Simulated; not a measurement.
# Ti on a Ga site in GaAs

What does a Ti on a Ga site cost in GaAs, and how do its neighbours move? It is set in a cell of 32 host atoms, in the charges +1, 0, -1.

Method: DFT LDA, scalar-relativistic, plane waves, PAW.

1 further run of the same task is left out (it didn't finish).

**What was measured.**

A printed reference work, textbook reports, for a bulk crystal of GaAs at 298 K: lattice constant a 5.65325 ± 0.00002 Å.

The results are compared with them further down.

**1. Starting point**

Symmetry: F-43m, No. 216, cubic system. The conventional cell has a = 5.750 Å, b = 5.750 Å, c = 5.750 Å, α = 90.00°, β = 90.00°, γ = 90.00°. Around Ga (site symmetry -43m) lie 4 As at 2.49 Å. As (site symmetry -43m) has 4 Ga at 2.49 Å as nearest neighbours.

Structure file:

```cif
data_structure
_symmetry_space_group_name_H-M 'P 1'
_symmetry_Int_Tables_number 1
_cell_length_a 4.0660
_cell_length_b 4.0660
_cell_length_c 4.0660
_cell_angle_alpha 60.000
_cell_angle_beta 60.000
_cell_angle_gamma 60.000
_cell_volume 47.53
loop_
_atom_site_label
_atom_site_type_symbol
_atom_site_fract_x
_atom_site_fract_y
_atom_site_fract_z
_atom_site_occupancy
Ga1 Ga 0.00000 0.00000 0.00000 1
As1 As 0.75000 0.75000 0.75000 1
```

The structure comes from the Materials Project (structure only).

**2. Quick check of gap, pressure and forces**

File input.yaml:

```yaml
crystal:
  lattice:
    - [0.0, 2.87509105, 2.87509105]
    - [2.87509105, 0.0, 2.87509105]
    - [2.87509105, 2.87509105, 0.0]
  atoms:
    - { symbol: Ga, position: [0.0, 0.0, 0.0] }
    - { symbol: As, position: [0.75, 0.75, 0.75] }
basis:
  ecutwfc: 420
kpoints:
  mp_grid: { grid: [6, 6, 6] }
hamiltonian:
  xc: lda
scf:
  occupations: { method: gaussian, width: 0.1 }
output:
  forces: true
  stress: true
  eigenvalues: true
```

The run is started by

```bash
> dft run input.yaml --threads 4 --pin off --max-ram 8192MiB --backend cpu --events-out ev --progress --plain --runs-dir out
```

The log of the run, shortened:

```text
[...]
SCF converged after 6 iterations
Free energy (F): -8481.213051 eV
[...]
E sigma→0 (E₀):  -8481.212671 eV
Entropy (-TS):   -0.000761 eV (-0.381 meV/atom)
Fermi energy:    7.242201 eV
[...]
--- Forces (eV/Å), atoms counted from 1 ---
  atom   1  Ga    -0.00000000     0.00000000     0.00000000
  atom   2  As     0.00000000     0.00000000    -0.00000000
[...]
--- Stress (GPa, compression-positive) ---
       -4.667359      -0.000000      -0.000000
        0.000000      -4.667359       0.000000
        0.000000       0.000000      -4.667359
  P = ⅓ Tr σ = -4.6674 GPa (-46.674 kbar)
--- Band table (eV; the first three rows and the last of 16) ---
  k-point 0: bands = ["-28.0251", "-28.0251", "-28.0251", "-28.0168", "-28.0168", "-7.6140", "-7.6140", "-7.6140", "-7.5477", "-7.5477", "-5.2243", "7.1205", "7.2090", "7.2090", "7.2090", "10.8719", "10.8719", "10.8719"]
[...]
```

Run time: 1.2 s. Hardware: 4 threads of Intel Xeon at 2.70GHz, shared host; peak memory 0.34 GiB.

The probe gives pressure -4.7 GPa, largest force 0.00 eV/Å, gap on this mesh none (metal). By this gap the next run takes a mesh of 12×12×12.

**3. Relaxing cell and atoms**

input.yaml, as its differences from that of step 2:

```diff
@@ -11,3 +11,3 @@
 kpoints:
-  mp_grid: { grid: [6, 6, 6] }
+  mp_grid: { grid: [12, 12, 12] }
 hamiltonian:
@@ -20 +20,10 @@
   eigenvalues: true
+  write_density: true
+  write_potential: true
+  elf: true
+  volumetric_format: npy
+relax:
+  adjacent_minimum: "off"
+  f_tol: 0.005
+  max_steps: 80
+  cell: { stress_tol: 0.05 }
```

The run is started by

```bash
> dft run input.yaml --threads 4 --pin off --max-ram 8192MiB --backend cpu --events-out ev --progress --plain --runs-dir out
```

The log of the run:

```text
Warning: RAYON_NUM_THREADS=4 ignored (pool sized by the plan → 4); use --threads N
Engine: dft, x86_64-unknown-linux-gnu
Pseudopotentials: kind: paw
Pseudopotential: Ga, paw, valence charge 13, recommended cutoff 420 eV (normal), Ga.paw
Pseudopotential: As, paw, valence charge 15, recommended cutoff 420 eV (normal), As.paw
Functional definition: SPW92
  exchange = slater_x
  correlation = pw_c
Crystal: 2 atoms, lattice volume = 47.532 Å³
Basis set: ecut = 420 eV, 941 PW (Γ)
Bands: 18, of which v1, the nominal top of the filled ones, is band 14 counted from 1 (13 counted from 0)
Symmetry: 24 space group operations
Space group: F-43m (ITA 216), of the structure as read, at distance tolerance 3.6e-5 Å
k-points: 72 of 1728 (time reversal used)
Non-local potential: Ga, projectors of the file, l = 0: 2, l = 1: 2, l = 2: 3, l = 3: 1
Non-local potential: As, projectors of the file, l = 0: 2, l = 1: 2, l = 2: 3, l = 3: 1
PAW form: soft (Blöchl's): semilocal exchange-correlation on the pseudo side does not see the compensation charge
PAW frozen core: Ga, regenerated for the run's functional, and the local potential with it (the file was generated under x = pbe(κ = 0.804, μ = 0.2195149727645171), c = pbe(β = 0.06672455060314922))
PAW frozen core: As, regenerated for the run's functional, and the local potential with it (the file was generated under x = pbe(κ = 0.804, μ = 0.2195149727645171), c = pbe(β = 0.06672455060314922))
PAW one-centre angular grid: Ga, 590 points (default); XC on 64 Gauss nodes
PAW one-centre angular grid: As, 590 points (default); XC on 64 Gauss nodes
Initial density: superposition of atomic densities (neutral atoms: chi_scale 0, normalization atom), corrected by the library's trained network
Initial wavefunctions: pseudopotential atomic-orbital guess
Functional: x = slater, c = lda
SCF iter   1: F=—  HF=-8481.243874 eV  |F-HF|=—  |Δ(HF+E_count)|=         —  Δρ=5.30e-3  dr2=9.72e-3  ethr=1.77e-3  ⟨swp⟩=5.3  Hψ=6030  notcnv=0
preconditioner: auto → none  [insulator: Δε(μ)=0.676 eV  Ē_g=15.226 eV  σ=0.100 eV  W_gap=0.77  n_scr=14 (ndim 8)  ℏωp=22.9 eV  f_vac=0.105  D(μ)=0.03/eV (n_scr^D=0)  ε∞_Penn≈3.3]
SCF iter   2: F=—  HF=-8481.240563 eV  |F-HF|=—  |Δ(HF+E_count)|=   3.31e-3  Δρ=2.58e-3  dr2=1.31e-3  ethr=3.47e-5  ⟨swp⟩=2.2  Hψ=2557  notcnv=0
SCF iter   3: F=—  HF=-8481.240446 eV  |F-HF|=—  |Δ(HF+E_count)|=   1.17e-4  Δρ=8.04e-4  dr2=2.37e-4  ethr=4.69e-6  ⟨swp⟩=2.0  Hψ=1930  notcnv=0
SCF iter   4: F=—  HF=-8481.240373 eV  |F-HF|=—  |Δ(HF+E_count)|=   7.28e-5  Δρ=2.70e-4  dr2=1.53e-5  ethr=8.46e-7  ⟨swp⟩=2.0  Hψ=1943  notcnv=0
SCF iter   5: F=—  HF=-8481.240371 eV  |F-HF|=—  |Δ(HF+E_count)|=   2.31e-6  Δρ=2.01e-5  dr2=1.04e-7  ethr=5.46e-8  ⟨swp⟩=2.0  Hψ=1798  notcnv=0
SCF iter   6: F=-8481.240371 eV  HF=-8481.240371 eV  |F-HF|=2.54e-8  |Δ(HF+E_count)|=   4.13e-9  Δρ=7.24e-6  dr2=1.32e-8  ethr=3.57e-10  ⟨swp⟩=8.6  Hψ=9348  notcnv=0
SCF 1 converged in 6 iterations: F = -8481.240371 eV  dr2 = 1.32e-8
relax step   1: F+E_penalty+E_count = -8481.24037065 eV  Δ(F+E_penalty+E_count) = +0.000e0 eV  max|allowed force component| = 1.191e-16 eV/Å  Δτ_max = 0.0000 Å  P = -4.782 GPa  Ω = 47.532 Å³  (6 SCF iters, dr2 threshold 1.00e-7 eV, accepted)
[... 14 lines left out ...]
relax step   2: F+E_penalty+E_count = -8481.29692325 eV  Δ(F+E_penalty+E_count) = -5.655e-2 eV  max|allowed force component| = 1.959e-17 eV/Å  Δτ_max = 0.0000 Å  P = -0.765 GPa  Ω = 44.449 Å³  energy of the carried Pulay correction = +5.232e-4 eV  (6 SCF iters, dr2 threshold 2.00e-7 eV, accepted)
[... 17 lines left out ...]
relax step   4: F+E_penalty+E_count = -8481.29813170 eV  Δ(F+E_penalty+E_count) = -1.650e-5 eV  max|allowed force component| = 4.221e-17 eV/Å  Δτ_max = 0.0000 Å  P = -0.003 GPa  Ω = 43.984 Å³  energy of the carried Pulay correction = +6.052e-4 eV  (3 SCF iters, dr2 threshold 4.14e-8 eV, accepted)
[... 10 lines left out ...]
relax step   5: F+E_penalty+E_count = -8481.29756328 eV  Δ(F+E_penalty+E_count) = +5.684e-4 eV  max|allowed force component| = 2.570e-17 eV/Å  Δτ_max = 0.0000 Å  P = -0.006 GPa  Ω = 43.984 Å³  stress off target by 5.66e-3 GPa  SCF on the basis re-selected at this cell (its energy is not comparable with the rows above)  (6 SCF iters)
[... 1 line left out ...]
SCF converged after 6 iterations
Free energy (F): -8481.297563 eV
Harris-Foulkes:  -8481.297563 eV  (|F-HF|=1.82e-12)
Internal energy: -8481.297563 eV  (E = F + TS)
E sigma→0 (E₀):  -8481.297563 eV
Entropy (-TS):   -0.000000 eV (-0.000 meV/atom)
Fermi energy:    8.491611 eV
--- Per-component energies (eV) ---
  E_band       = -315.035914
  E_kinetic    = 220.937662
  E_local      = -3887.743093  (includes V_loc(G=0)·N_el)
  E_nonlocal   = -238.592239
  E_hartree    = 1958.217719
  E_xc         = -148.328585
  E_vxc        = -138.914596  (∫ρ·V_xc dr)
  E_paw        = -3666.630249  (= ΣΔE_a)
  E_vpaw       = -187.158934  (= ΣTr[D̂ρ^β])
  E_aug_tail   = -0.000107  (compensation charges beyond the density's cutoff)
  E_ewald      = -2722.962382
  E_core_change = 3.803710  (= ΣΔE_core)
  E_smearing   = -0.000000  (= −TS)
  E_closure    = 0.000000  (closes the sum)
  Σ components = -8481.297563   (vs F -8481.297563, Δ=0.00e0)
--- Forces (eV/Å), atoms counted from 1 ---
  atom   1  Ga    -0.00000000    -0.00000000     0.00000000
  atom   2  As     0.00000000     0.00000000    -0.00000000
  max |Σ_I F_I| component: 4.58e-17 eV/Å
--- Stress (GPa, compression-positive) ---
       -0.005659      -0.000000      -0.000000
       -0.000000      -0.005659       0.000000
       -0.000000       0.000000      -0.005659
  P = ⅓ Tr σ = -0.0057 GPa (-0.057 kbar)
--- Band table (eV; the first three rows and the last of 72) ---
  k-point 0: bands = ["-27.0886", "-27.0886", "-27.0886", "-27.0775", "-27.0775", "-6.7099", "-6.7099", "-6.7099", "-6.6250", "-6.6250", "-4.7399", "8.2379", "8.2379", "8.2379", "8.7242", "11.9334", "11.9334", "11.9334"]
  k-point 1: bands = ["-27.0886", "-27.0885", "-27.0885", "-27.0775", "-27.0775", "-6.7170", "-6.7081", "-6.7081", "-6.6252", "-6.6252", "-4.6549", "6.9846", "8.1186", "8.1186", "9.5834", "12.0872", "12.1085", "12.1085"]
  k-point 2: bands = ["-27.0885", "-27.0883", "-27.0883", "-27.0775", "-27.0775", "-6.7353", "-6.7034", "-6.7034", "-6.6253", "-6.6253", "-4.4074", "5.4494", "7.8399", "7.8399", "9.8334", "12.4977", "12.4977", "12.8979"]
  k-point 71: bands = ["-27.0883", "-27.0879", "-27.0866", "-27.0777", "-27.0768", "-6.8182", "-6.6758", "-6.6621", "-6.6368", "-6.6214", "-2.0660", "1.4370", "4.5555", "4.7462", "12.8914", "12.8993", "13.6262", "14.2068"]
--- Relaxed structure (4 steps of the walk, 4 accepted, 1 SCFs on fresh bases) ---
  F+E_penalty+E_count = -8481.29756328 eV   max|allowed force component| = 2.570e-17 eV/Å   (the final SCF, on the basis selected at the relaxed cell)
  cell:  # Å, volume = 43.9836 Å³
    - [-7.897826650988163e-34, 2.801690796002721, 2.801690796002721]
    - [2.801690796002721, 6.483860911859638e-33, 2.801690796002721]
    - [2.801690796002721, 2.801690796002721, 7.197212996465021e-33]
  atoms:
    - { symbol: Ga, position: [8.661176948750663e-34, -7.764531439856838e-34, -9.093799684559356e-34] }
    - { symbol: As, position: [0.7500000000000001, 0.7500000000000001, 0.7500000000000001] }
```

Wall time 16 s (4 threads of Intel Xeon at 2.70GHz, shared host); peak memory 0.46 GiB.

Step by step:

| step | E - E(step 1) (eV/cell) | largest force component (eV/Å) | pressure (GPa) | volume (Å³) |
| --- | --- | --- | --- | --- |
| 1 | 0.0000 | 0.0000 | -4.78 | 47.53 |
| 2 | -0.0566 | 0.0000 | -0.77 | 44.45 |
| 3 | -0.0577 | 0.0000 | 0.13 | 43.91 |
| 4 | -0.0578 | 0.0000 | 0.00 | 43.98 |
| 5 | -0.0572 | 0.0000 | -0.01 | 43.98 |

Step 1 is the start. Step 5 repeats the geometry before it on a plane-wave basis chosen anew for that cell, so its energy need not be comparable with the rows above.

Lengths and angles in the start's conventional setting:

|  | before | after | change |
| --- | --- | --- | --- |
| a (Å) | 5.750 | 5.603 | -2.6 % |
| b (Å) | 5.750 | 5.603 | -2.6 % |
| c (Å) | 5.750 | 5.603 | -2.6 % |
| volume (Å³/atom) | 23.77 | 21.99 | -7.5 % |
| shortest distance (Å) | 2.490 | 2.426 | -2.6 % |
| space group (0.01 Å) | F-43m | F-43m | same |

The run keeps the 24 symmetry operations of the start, so it could not have lowered the symmetry.

The maps below are laid out on this run's own conventional cell (a, b, c = 5.603, 5.603, 5.603 Å).

Density in a lattice plane of the grid's cell (edges 5.60 and 5.60 Å, at 0.000 of the third edge), which holds Ga.

Ten even steps from '0' (0.02 e/Å³) to '9' (52.22 e/Å³):
```
420000000000000000000002
000000000000000000000000
000000000000000000000000
000000000000000000000000
000000000000000000000000
000000000000000000000000
000000000000000000000000
000000000000000000000000
000000000002420000000000
000000000015951000000000
000000000002420000000000
000000000000000000000000
000000000000000000000000
000000000000000000000000
000000000000000000000000
000000000000000000000000
000000000000000000000000
000000000000000000000000
420000000000000000000002
951000000000000000000015
```
Columns run along the first of these edges and rows up along the second, over one cell in 24 and 20 even steps from the bottom left corner. Atoms in the plane (fractional): Ga at (0.00, 0.00), Ga at (0.50, 0.50).

ELF in the same plane.

Values, 12 rows by 12 columns:
```
0.08 0.19 0.31 0.34 0.15 0.05 0.02 0.05 0.15 0.34 0.31 0.19
0.26 0.31 0.47 0.47 0.31 0.15 0.09 0.15 0.31 0.47 0.47 0.31
0.26 0.34 0.47 0.51 0.47 0.34 0.26 0.34 0.47 0.50 0.47 0.34
0.09 0.15 0.31 0.47 0.47 0.31 0.26 0.31 0.47 0.47 0.31 0.15
0.02 0.05 0.15 0.34 0.31 0.19 0.08 0.19 0.31 0.34 0.15 0.05
0.01 0.02 0.09 0.26 0.26 0.08 0.50 0.08 0.26 0.26 0.09 0.02
0.02 0.05 0.15 0.34 0.31 0.19 0.08 0.19 0.31 0.34 0.15 0.05
0.09 0.15 0.31 0.47 0.47 0.31 0.26 0.31 0.47 0.47 0.31 0.15
0.26 0.34 0.47 0.50 0.47 0.34 0.26 0.34 0.47 0.51 0.47 0.34
0.26 0.31 0.47 0.47 0.31 0.15 0.09 0.15 0.31 0.47 0.47 0.31
0.08 0.19 0.31 0.34 0.15 0.05 0.02 0.05 0.15 0.34 0.31 0.19
0.50 0.08 0.26 0.26 0.09 0.02 0.01 0.02 0.09 0.26 0.26 0.08
```
Columns run along the first of these edges and rows up along the second, over one cell in 12 and 12 even steps from the bottom left corner. Atoms in the plane (fractional): Ga at (0.00, 0.00), Ga at (0.50, 0.50).

Both are smooth fields of the valence electrons: close to the nuclei they are not physical.

Maxima of ELF outside the ion cores: 0.76 on the As–Ga line, 1.0 Å from As.

**4. Second relaxation**

File input.yaml:

```yaml
crystal:
  lattice:
    - [0.0, 2.801690796, 2.801690796]
    - [2.801690796, 0.0, 2.801690796]
    - [2.801690796, 2.801690796, 0.0]
  atoms:
    - { symbol: Ga, position: [0.0, 0.0, 0.0] }
    - { symbol: As, position: [0.75, 0.75, 0.75] }
basis:
  ecutwfc: 420
kpoints:
  mp_grid: { grid: [12, 12, 12] }
hamiltonian:
  xc: lda
scf:
  occupations: { method: gaussian, width: 0.02 }
output:
  forces: true
  stress: true
  eigenvalues: true
relax:
  adjacent_minimum: "off"
  f_tol: 0.005
  max_steps: 80
  cell: { stress_tol: 0.05 }
```

The run is started by

```bash
> dft run input.yaml --threads 4 --pin off --max-ram 8192MiB --backend cpu --events-out ev --progress --plain --runs-dir out
```

The log of the run, shortened:

```text
Warning: RAYON_NUM_THREADS=4 ignored (pool sized by the plan → 4); use --threads N
[...]
[... 4 set-up lines as earlier in the session ...]
[...]
Crystal: 2 atoms, lattice volume = 43.984 Å³
Basis set: ecut = 420 eV, 869 PW (Γ)
[...]
--- Relaxed structure (1 steps of the walk, 1 accepted, 1 SCFs on fresh bases) ---
  F+E_penalty+E_count = -8481.29756326 eV   max|allowed force component| = 1.110e-16 eV/Å   (the final SCF, on the basis selected at the relaxed cell)
  cell:  # Å, volume = 43.9836 Å³
    - [0.0, 2.801690796, 2.801690796]
    - [2.801690796, 0.0, 2.801690796]
    - [2.801690796, 2.801690796, 0.0]
  atoms:
    - { symbol: Ga, position: [0.0, 0.0, 0.0] }
    - { symbol: As, position: [0.7500000000000001, 0.7500000000000001, 0.7500000000000001] }
```

It took 3.4 s on 4 threads of Intel Xeon at 2.70GHz, shared host; peak memory 0.44 GiB.

The steps of the relaxation:

| step | energy from step 1 (eV/cell) | largest force component (eV/Å) | pressure (GPa) | volume (Å³) |
| --- | --- | --- | --- | --- |
| 1 | 0.0000 | 0.0000 | -0.01 | 43.98 |
| 2 | 0.0000 | 0.0000 | -0.01 | 43.98 |

Step 1 is the start. Step 2 repeats the geometry before it on a plane-wave basis chosen anew for that cell, so its energy need not be comparable with the rows above.

Lengths and angles in the start's conventional setting:

|  | before | after | change |
| --- | --- | --- | --- |
| a (Å) | 5.603 | 5.603 | 0.0 % |
| b (Å) | 5.603 | 5.603 | 0.0 % |
| c (Å) | 5.603 | 5.603 | 0.0 % |
| volume (Å³/atom) | 21.99 | 21.99 | 0.0 % |
| shortest distance (Å) | 2.426 | 2.426 | 0.0 % |
| space group (0.01 Å) | F-43m | F-43m | same |

Forces and stress were held to the start's 24 operations: a distortion of lower symmetry was not tested.

**5. Seeking the band edges of the host**

input.yaml, as its differences from that of step 4:

```diff
@@ -10,4 +10,6 @@
   ecutwfc: 420
+  xc_grid: 2
 kpoints:
   mp_grid: { grid: [12, 12, 12] }
+  band_path: { path: [VBM, CBM], npoints: 2 }
 hamiltonian:
@@ -20,6 +22 @@
   eigenvalues: true
-relax:
-  adjacent_minimum: "off"
-  f_tol: 0.005
-  max_steps: 80
-  cell: { stress_tol: 0.05 }
```

The run is started by

```bash
> dft run input.yaml --threads 4 --pin off --max-ram 8192MiB --backend cpu --events-out ev --progress --plain --runs-dir out
```

The log of the run, shortened:

```text
Warning: RAYON_NUM_THREADS=4 ignored (pool sized by the plan → 4); use --threads N
[...]
[... 4 set-up lines as earlier in the session ...]
[...]
Crystal: 2 atoms, lattice volume = 43.984 Å³
[...]
  atom   2  As     0.00000000     0.00000000     0.00000000
[...]
--- Stress (GPa, compression-positive) ---
       -0.005719      -0.000000      -0.000000
        0.000000      -0.005719       0.000000
        0.000000       0.000000      -0.005719
  P = ⅓ Tr σ = -0.0057 GPa (-0.057 kbar)
--- Band table (eV; the first three rows and the last of 72) ---
  k-point 0: bands = ["-27.0885", "-27.0885", "-27.0885", "-27.0775", "-27.0775", "-6.7097", "-6.7097", "-6.7097", "-6.6249", "-6.6249", "-4.7399", "8.2379", "8.2379", "8.2379", "8.7242", "11.9334", "11.9334", "11.9334"]
[...]
```

Run time: 4.6 s. Hardware: 4 threads of Intel Xeon at 2.70GHz, shared host; peak memory 0.42 GiB.

bands.tsv puts the valence top at k = (0.000, 0.000, 0.000) and the conduction bottom at (0.000, 0.000, 0.000) (fractions of the reciprocal vectors), 0.486 eV apart.

(Part 1 of 4 ends here.)
